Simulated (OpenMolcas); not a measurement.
**A workflow on CO (carbon monoxide)**

Wanted: a single-point energy (UHF/STO-3G), then the energy (CASSCF(2,2)/STO-3G), then a single-point energy (CASPT2(2,2)/STO-3G), then a single-point energy (SC-NEVPT2(2,2)/STO-3G), then the energy (MRCI(2,2)/STO-3G) of CO (carbon monoxide). 

Program for the calculation: OpenMolcas 26.06.

1 further run of the same task is left out (for a known fault of the program).

**What is known from experiment.**

The most precise values are for electronically excited states of the gas, and each belongs to one isotopologue and one vibrational level. Term energies are counted from the lowest rovibrational level of $X\,^1\Sigma^+$.

For $^{13}\mathrm{C}^{17}\mathrm{O}$, Fourier-transform emission and vacuum-ultraviolet absorption spectra place the $v=0$ levels of $A\,^1\Pi$, $B\,^1\Sigma^+$ and $C\,^1\Sigma^+$ at $64757.7221 \pm 0.0010$, $86917.1236 \pm 0.0014$ and $91918.9416 \pm 0.0017\ \mathrm{cm^{-1}}$, the errors being one standard deviation of the fit only [3]. The absolute accuracy of the $B$ and $C$ energies is no better than $0.04\ \mathrm{cm^{-1}}$. The energy of $A\,^1\Pi$ between potential minima lies roughly $300\ \mathrm{cm^{-1}}$ above its $v=0$ term value, because the zero-point energy falls on excitation.

For $^{12}\mathrm{C}^{16}\mathrm{O}$, absorption and laser data give $A\,^1\Pi$ levels at $67675.9408 \pm 0.0006$ ($v=2$), $69088.368 \pm 0.018$ ($v=3$) and $70465.956 \pm 0.007\ \mathrm{cm^{-1}}$ ($v=4$) [6]. The successive spacings, $1412.43$ and $1377.59\ \mathrm{cm^{-1}}$, test an anharmonic potential curve rather than a harmonic frequency.

All these $A\,^1\Pi$ energies are deperturbed: the mixing with neighbouring states has been removed in a fit. They therefore compare with a calculation of the uncoupled state, not directly with observed lines. The mixing matters, since $I\,^1\Sigma^-$ ($v=3$) lies at $67696.79 \pm 0.03\ \mathrm{cm^{-1}}$ [6], only $21\ \mathrm{cm^{-1}}$ above $A\,^1\Pi$ ($v=2$).

The rotational constants of $^{13}\mathrm{C}^{17}\mathrm{O}$ include $1.493035 \pm 0.000018$ and $1.472586 \pm 0.000016\ \mathrm{cm^{-1}}$ for deperturbed $A\,^1\Pi$ with $v=0$ and $1$, and $1.8132349 \pm 0.0000093$ and $1.8095821 \pm 0.0000082\ \mathrm{cm^{-1}}$ for the $v=0$ levels of $B\,^1\Sigma^+$ and $C\,^1\Sigma^+$ [3]. They are to be compared with calculated $B_v$, using the masses of this isotopologue, and not with $B_e$.

For $d\,^3\Delta$ ($v=4$) in $^{12}\mathrm{C}^{16}\mathrm{O}$, absorption by gas at 900 K gives a spin-orbit constant of $-16.52 \pm 0.01\ \mathrm{cm^{-1}}$ and a spin-spin constant of $1.15 \pm 0.03\ \mathrm{cm^{-1}}$, from a fit that held the $A\,^1\Pi$ term energies and rotational constants at earlier values [1]. Both are effective parameters of that fit.

Higher up, laser photodissociation of $^{13}\mathrm{C}^{16}\mathrm{O}$ in a supersonic beam gives a band head at $107201.3 \pm 1.5\ \mathrm{cm^{-1}}$ for the $(5p\sigma)\,^1\Sigma^+$ state and an $R(0)$ line at $107291.4 \pm 1.5\ \mathrm{cm^{-1}}$ for $(5p\pi)\,^1\Pi$, both with $v'=0$ [5]. Neither is a vertical excitation energy.

The thermochemical values come from reference works and serve as general checks. At 298 K they are a formation enthalpy of $-110.54\ \mathrm{kJ/mol}$ [2], a combustion enthalpy of $-283.0\ \mathrm{kJ}$ per mole of CO [8] and a dissociation enthalpy of $256.9\ \mathrm{kcal/mol}$ [4], which is not a well depth. The standard entropy is $197.6\ \mathrm{J/(mol\,K)}$ [7].

The stretching band at $2090\ \mathrm{cm^{-1}}$ belongs to $\mathrm{C}^{18}\mathrm{O}$ formed in an electron-irradiated $^{13}\mathrm{C}^{18}\mathrm{O}{:}\mathrm{CS_2}$ ice at 7 K [9]. It is an anharmonic fundamental of a molecule in a solid, and so only an approximate guide to the free one.

Sources

[1] "VUV-synchrotron absorption studies of N$_2$ and CO at 900 K" (2015, arXiv:1501.03195)
[2] a printed reference work, on heat capacity and heats of formation for combustion
[3] "Fourier-transform spectroscopy of $^{13}$C$^{17}$O and deperturbation analysis of the A$^1\Pi$ ($\nu$ = 0 - 3) levels" (2022, arXiv:2204.11466)
[4] a printed reference work, on bond dissociation energies of gaseous molecules
[5] "Strong and selective isotope effect in the vacuum ultraviolet photodissociation branching ratios of carbon monoxide" (2019, doi:10.1038/s41467-019-11086-z)
[6] "Spectroscopy and perturbation analysis of the CO A$^1\Pi-$X$^1\Sigma^+$ (2,0), (3,0) and (4,0) bands" (2015, arXiv:1510.02509)
[7] a printed reference work, on thermochemical and physical properties of inorganic compounds
[8] a printed reference work, on standard thermochemical data of inorganic and organic substances
[9] "Ice origins of OCS and chemistry of CS2-bearing ice mantles" (2024, arXiv:2410.07736)

The runs below aren't set against these values.

### 1 The molecule

The species is CO (2 atoms), meant as a singlet with charge 0. SMILES: `[C-]#[O+]`. The C1–O2 distance was set to 1.404 Å, away from the relaxed value.

Bond lengths: C1–O2 1.404 Å.

### 2 A single-point energy at UHF/STO-3G (run 1)

Input file step1.input:

```
&GATEWAY
 BASLIB = $CurrDir
 COORD
 2
 angstrom
 C        0.719881      -0.232660       0.370816
 O       -0.479900       0.155100      -0.247200
 BASIS = STO-3G
 GROUP = NoSym

&SEWARD

&SCF
 UHF
 SCRAMBLE = 0.25
 PRORBITALS = 1 1
```

The basis set STO-3G is read from a file made from the Basis Set Exchange's data (not shown).

Command:

```
$ export MOLCAS_MEM=1860
$ pymolcas step1.input > step1.log
```

Output:

```text
--- Start Module: gateway ---
[...]
--- Stop Module: gateway /rc=_RC_ALL_IS_WELL_ ---
--- Start Module: seward ---
[...]
      Basis functions           10
--- Stop Module: seward /rc=_RC_ALL_IS_WELL_ ---
--- Start Module: scf ---
[...]
       Convergence after  65 Iterations
[...]
::    Total SCF energy                               -111.1361224347
[...]
      Total spin, S                                     0.4700512983
[...]
      Total electronic charge=   14.000000
      Total            charge=   -0.000000
[...]
      Dipole Moment (debye):
      Origin of the operator (angstrom)=    0.0344   -0.0111    0.0177
                   X= -1.8196E-01               Y=  5.8875E-02               Z= -9.3621E-02           Total=  2.1293E-01
      Quadrupole Moment (debye*angstrom):
[...]
--- Stop Module: scf /rc=_RC_ALL_IS_WELL_ ---
[...]
```

Wall time 2.7 s (1 thread of Arm Neoverse V1, shared host); peak memory 0.37 GiB.

### 3 A single-point energy at CASSCF(2,2)/STO-3G (run 2)

Input file step2.inp:

```
&GATEWAY
 BASLIB=$CurrDir
 COORD
 2
 angstrom
 C        0.719881      -0.232660       0.370816
 O       -0.479900       0.155100      -0.247200
 BASIS=STO-3G
 GROUP=NoSym

&SEWARD

&RASSCF
 FILEORB=$CurrDir/step1.UnaOrb
 SPIN=1
 NACTEL=2 0 0
 INACTIVE=6
 RAS2=2
 ORBLISTING=Nothing
```

The basis set STO-3G is read from a file made from the Basis Set Exchange's data (not shown).

Command:

```
$ export MOLCAS_MEM=1860
$ pymolcas step2.inp > step2.log
```

Output:

```text
--- Start Module: gateway ---
[...]
--- Stop Module: gateway /rc=_RC_ALL_IS_WELL_ ---
--- Start Module: seward ---
[...]
      Basis functions           10
--- Stop Module: seward /rc=_RC_ALL_IS_WELL_ ---
--- Start Module: rasscf ---
[...]
      Number of active orbitals                  2
[...]
      Spin quantum number                      0.0
[...]
      Active orbitals                            2
[...]
      Number of CSFs                             3
[...]
      Number of root(s) required                 1
[...]
      Convergence after 10 iterations
[...]
      printout of CI-coefficients larger than  0.05 for root  1
      energy=    -111.172593
      conf/sym  11     Coeff  Weight
             1  20  -0.94199 0.88735
             3  02   0.33563 0.11265
      Natural orbitals and occupation numbers for root  1
      sym 1:   1.774702   0.225298
      ************************************************************************************************************************
      *                                                    Final results                                                     *
[...]
::    RASSCF root number  1 Total energy:   -111.17259280
[...]
      Total electronic charge=   14.000000
      Total            charge=   -0.000000
[...]
      Dipole Moment (debye):
      Origin of the operator (angstrom)=    0.0344   -0.0111    0.0177
                   X= -5.0725E-02               Y=  1.6398E-02               Z= -2.6131E-02           Total=  5.9369E-02
      Quadrupole Moment (debye*angstrom):
[...]
--- Stop Module: rasscf /rc=_RC_ALL_IS_WELL_ ---
[...]
```

It took 1.7 s on 1 thread of Arm Neoverse V1, shared host; peak memory 0.37 GiB.

### 4 The energy at CASPT2(2,2)/STO-3G (run 3)

Input file step3.input:

```
>>> EXPORT MOLCAS_PRINT=2
&GATEWAY
BasLib=$CurrDir
Coord
2
angstrom
C        0.719881      -0.232660       0.370816
O       -0.479900       0.155100      -0.247200
Basis=STO-3G
Group=NoSym
&SEWARD
&RASSCF
FileOrb=$CurrDir/step2.RasOrb
Spin=1
Nactel=2 0 0
Inactive=6
Ras2=2
OrbListing=Nothing
&CASPT2
Imaginary=0.1
Frozen=2
```

The basis set STO-3G is read from a file made from the Basis Set Exchange's data (not shown).

Command:

```
$ export MOLCAS_MEM=1860
$ pymolcas step3.input > step3.log
```

Output:

```text
--- Start Module: gateway ---
[...]
--- Stop Module: gateway /rc=_RC_ALL_IS_WELL_ ---
[...]
      Basis functions           10
[...]
--- Start Module: rasscf ---
[...]
      Number of active orbitals                  2
[...]
      Spin quantum number                      0.0
[...]
      Active orbitals                            2
[...]
      Number of CSFs                             3
[...]
      Number of root(s) required                 1
[...]
      Convergence after  4 iterations
[...]
      printout of CI-coefficients larger than  0.05 for root  1
      energy=    -111.172593
      conf/sym  11     Coeff  Weight
             1  20  -0.94199 0.88735
             3  02   0.33563 0.11265
      Natural orbitals and occupation numbers for root  1
      sym 1:   1.774704   0.225296
      ************************************************************************************************************************
      *                                                    Final results                                                     *
[...]
::    RASSCF root number  1 Total energy:   -111.17259280
[...]
      Total electronic charge=   14.000000
      Total            charge=   -0.000000
[...]
      Dipole Moment (debye):
      Origin of the operator (angstrom)=    0.0344   -0.0111    0.0177
                   X= -5.0753E-02               Y=  1.6404E-02               Z= -2.6144E-02           Total=  5.9401E-02
      Quadrupole Moment (debye*angstrom):
[...]
--- Stop Module: rasscf /rc=_RC_ALL_IS_WELL_ ---
--- Start Module: caspt2 ---
[...]
 ###    WARNING: User changed nr of frozen orbitals.                         ###
 ###############################################################################
[...]
      E2 (Variational):          -0.0960793830
      Total energy:            -111.2686721837
[...]
      Reference weight:           0.94537
[...]
::    CASPT2 Root  1     Total energy:   -111.26867218
[...]
--- Stop Module: caspt2 /rc=_RC_ALL_IS_WELL_ ---
[...]
```

Run time: 1.7 s. Hardware: 1 thread of Arm Neoverse V1, shared host; peak memory 0.37 GiB.

### 5 A single-point energy at SC-NEVPT2(2,2)/STO-3G (run 4)

Input file step4.input:

```
&GATEWAY
 BASLIB=$CurrDir
 COORD
 2
 angstrom
 C        0.719881      -0.232660       0.370816
 O       -0.479900       0.155100      -0.247200
 BASIS=STO-3G
 GROUP=NoSym

&SEWARD

&RASSCF
 FILEORB=$CurrDir/step2.RasOrb
 SPIN=1
 NACTEL=2 0 0
 INACTIVE=6
 RAS2=2
 ORBLISTING=Nothing

&CASPT2
 SC-NEVPT2
 FROZEN=2
```

The basis set STO-3G is read from a file made from the Basis Set Exchange's data (not shown).

Command:

```
$ export MOLCAS_MEM=1860
$ pymolcas step4.input > step4.log
```

Output:

```text
--- Start Module: gateway ---
[...]
--- Stop Module: gateway /rc=_RC_ALL_IS_WELL_ ---
[...]
      Basis functions           10
[...]
--- Start Module: rasscf ---
[...]
      Number of active orbitals                  2
[...]
      Spin quantum number                      0.0
[...]
      Active orbitals                            2
[...]
      Number of CSFs                             3
[...]
      Number of root(s) required                 1
[...]
      Convergence after  4 iterations
[...]
      printout of CI-coefficients larger than  0.05 for root  1
      energy=    -111.172593
      conf/sym  11     Coeff  Weight
             1  20  -0.94199 0.88735
             3  02   0.33563 0.11265
      Natural orbitals and occupation numbers for root  1
      sym 1:   1.774704   0.225296
      ************************************************************************************************************************
      *                                                    Final results                                                     *
[...]
::    RASSCF root number  1 Total energy:   -111.17259280
[...]
      Total electronic charge=   14.000000
      Total            charge=   -0.000000
[...]
      Dipole Moment (debye):
      Origin of the operator (angstrom)=    0.0344   -0.0111    0.0177
                   X= -5.0753E-02               Y=  1.6404E-02               Z= -2.6144E-02           Total=  5.9401E-02
      Quadrupole Moment (debye*angstrom):
[...]
--- Stop Module: rasscf /rc=_RC_ALL_IS_WELL_ ---
--- Start Module: caspt2 ---
[...]
 ###    WARNING: User changed nr of frozen orbitals.                         ###
 ###############################################################################
[...]
      E2 (Variational):          -0.0960947441
[...]
      E2 (Variational):          -0.0957373733
      Total energy:            -111.2683301740
[...]
      Reference weight:           0.94557
[...]
::    SC-NEVPT2 Root  1     Total energy:   -111.26833017
[...]
--- Stop Module: caspt2 /rc=_RC_ALL_IS_WELL_ ---
[...]
```

Run time: 1.7 s. Hardware: 1 thread of Arm Neoverse V1, shared host; peak memory 0.37 GiB.

### 6 The energy at MRCI(2,2)/STO-3G (run 5)

Input file step5.inp:

```
* CO MRCI

&GATEWAY
  BasLib=$CurrDir
  Coord
  2
  angstrom
  C        0.719881      -0.232660       0.370816
  O       -0.479900       0.155100      -0.247200
  Basis=STO-3G
  Group=NoSym

&SEWARD

&RASSCF
  FileOrb=$CurrDir/step2.RasOrb
  Spin=1
  Nactel=2 0 0
  Inactive=6
  Ras2=2
  OrbListing=Nothing

&MOTRA
  LumOrb
  Frozen=2

&GUGA
  Electrons=10
  Spin=1
  Inactive=4
  Active=2
  CIAll=1

&MRCI
  SDCI
```

The basis set STO-3G is read from a file made from the Basis Set Exchange's data (not shown).

Command:

```
$ export MOLCAS_MEM=1860
$ pymolcas step5.inp > step5.log
```

Output:

```text
--- Start Module: gateway ---
[...]
--- Stop Module: gateway /rc=_RC_ALL_IS_WELL_ ---
[...]
      Basis functions           10
[...]
      Number of active orbitals                  2
[...]
      Spin quantum number                      0.0
[...]
      Active orbitals                            2
[...]
      Number of CSFs                             3
[...]
      Number of root(s) required                 1
[...]
      Convergence after  4 iterations
[...]
      printout of CI-coefficients larger than  0.05 for root  1
      energy=    -111.172593
      conf/sym  11     Coeff  Weight
             1  20  -0.94199 0.88735
             3  02   0.33563 0.11265
      Natural orbitals and occupation numbers for root  1
      sym 1:   1.774704   0.225296
      ************************************************************************************************************************
      *                                                    Final results                                                     *
[...]
::    RASSCF root number  1 Total energy:   -111.17259280
[...]
      Dipole Moment (debye):
      Origin of the operator (angstrom)=    0.0344   -0.0111    0.0177
                   X= -5.0753E-02               Y=  1.6404E-02               Z= -2.6144E-02           Total=  5.9401E-02
      Quadrupole Moment (debye*angstrom):
[...]
      *** WARNING: Default frozen orbitals is overwritten by user input.
      *** Default values:   2
[...]
--- Start Module: guga ---
[...]
--- Stop Module: guga /rc=_RC_ALL_IS_WELL_ ---
--- Start Module: mrci ---
[...]
       (But an ACPF correction will be computed)
       USE THE DEFAULT ACPF G-VALUE GFAC=  0.20000000000000001
[...]
                      CI ENERGY:  -111.30295851
[...]
                ACPF CORRECTION:    -0.01884317
[...]
      Total electronic charge=   14.000000
      Total            charge=   -0.000000
[...]
     ACPF CORRECTION:     -0.01884317
[...]
  CI State   1     Total energy:   -111.30295851     QDav:     -0.02443700     QACPF:     -0.01884317
[...]
--- Stop Module: mrci /rc=_RC_ALL_IS_WELL_ ---
[...]
```

It took 1.8 s on 1 thread of Arm Neoverse V1, shared host; peak memory 0.37 GiB.

### 7 Results

```
                                                    quantity          value
                             run 1, UHF/STO-3G: total energy  -111.13612 Eh
                            run 1, UHF/STO-3G: dipole moment         0.21 D
                              run 1, UHF/STO-3G: HOMO energy      -10.32 eV
                              run 1, UHF/STO-3G: LUMO energy        6.11 eV
                            run 1, UHF/STO-3G: HOMO–LUMO gap       16.43 eV
                                     run 1, UHF/STO-3G: ⟨S²⟩          0.691
                     run 2, CASSCF(2,2)/STO-3G: total energy  -111.17259 Eh
   run 2, CASSCF(2,2)/STO-3G: dipole moment (CASSCF density)         0.06 D
                     run 3, CASPT2(2,2)/STO-3G: total energy  -111.26867 Eh
   run 3, CASPT2(2,2)/STO-3G: dipole moment (CASSCF density)         0.06 D
                  run 4, SC-NEVPT2(2,2)/STO-3G: total energy  -111.26833 Eh
run 4, SC-NEVPT2(2,2)/STO-3G: dipole moment (CASSCF density)         0.06 D
                       run 5, MRCI(2,2)/STO-3G: total energy  -111.30296 Eh
     run 5, MRCI(2,2)/STO-3G: dipole moment (CASSCF density)         0.06 D
```

In words: ⟨S²⟩ (run 1, UHF/STO-3G) is 0.69 where a pure singlet has 0.00: the reference is spin-contaminated.
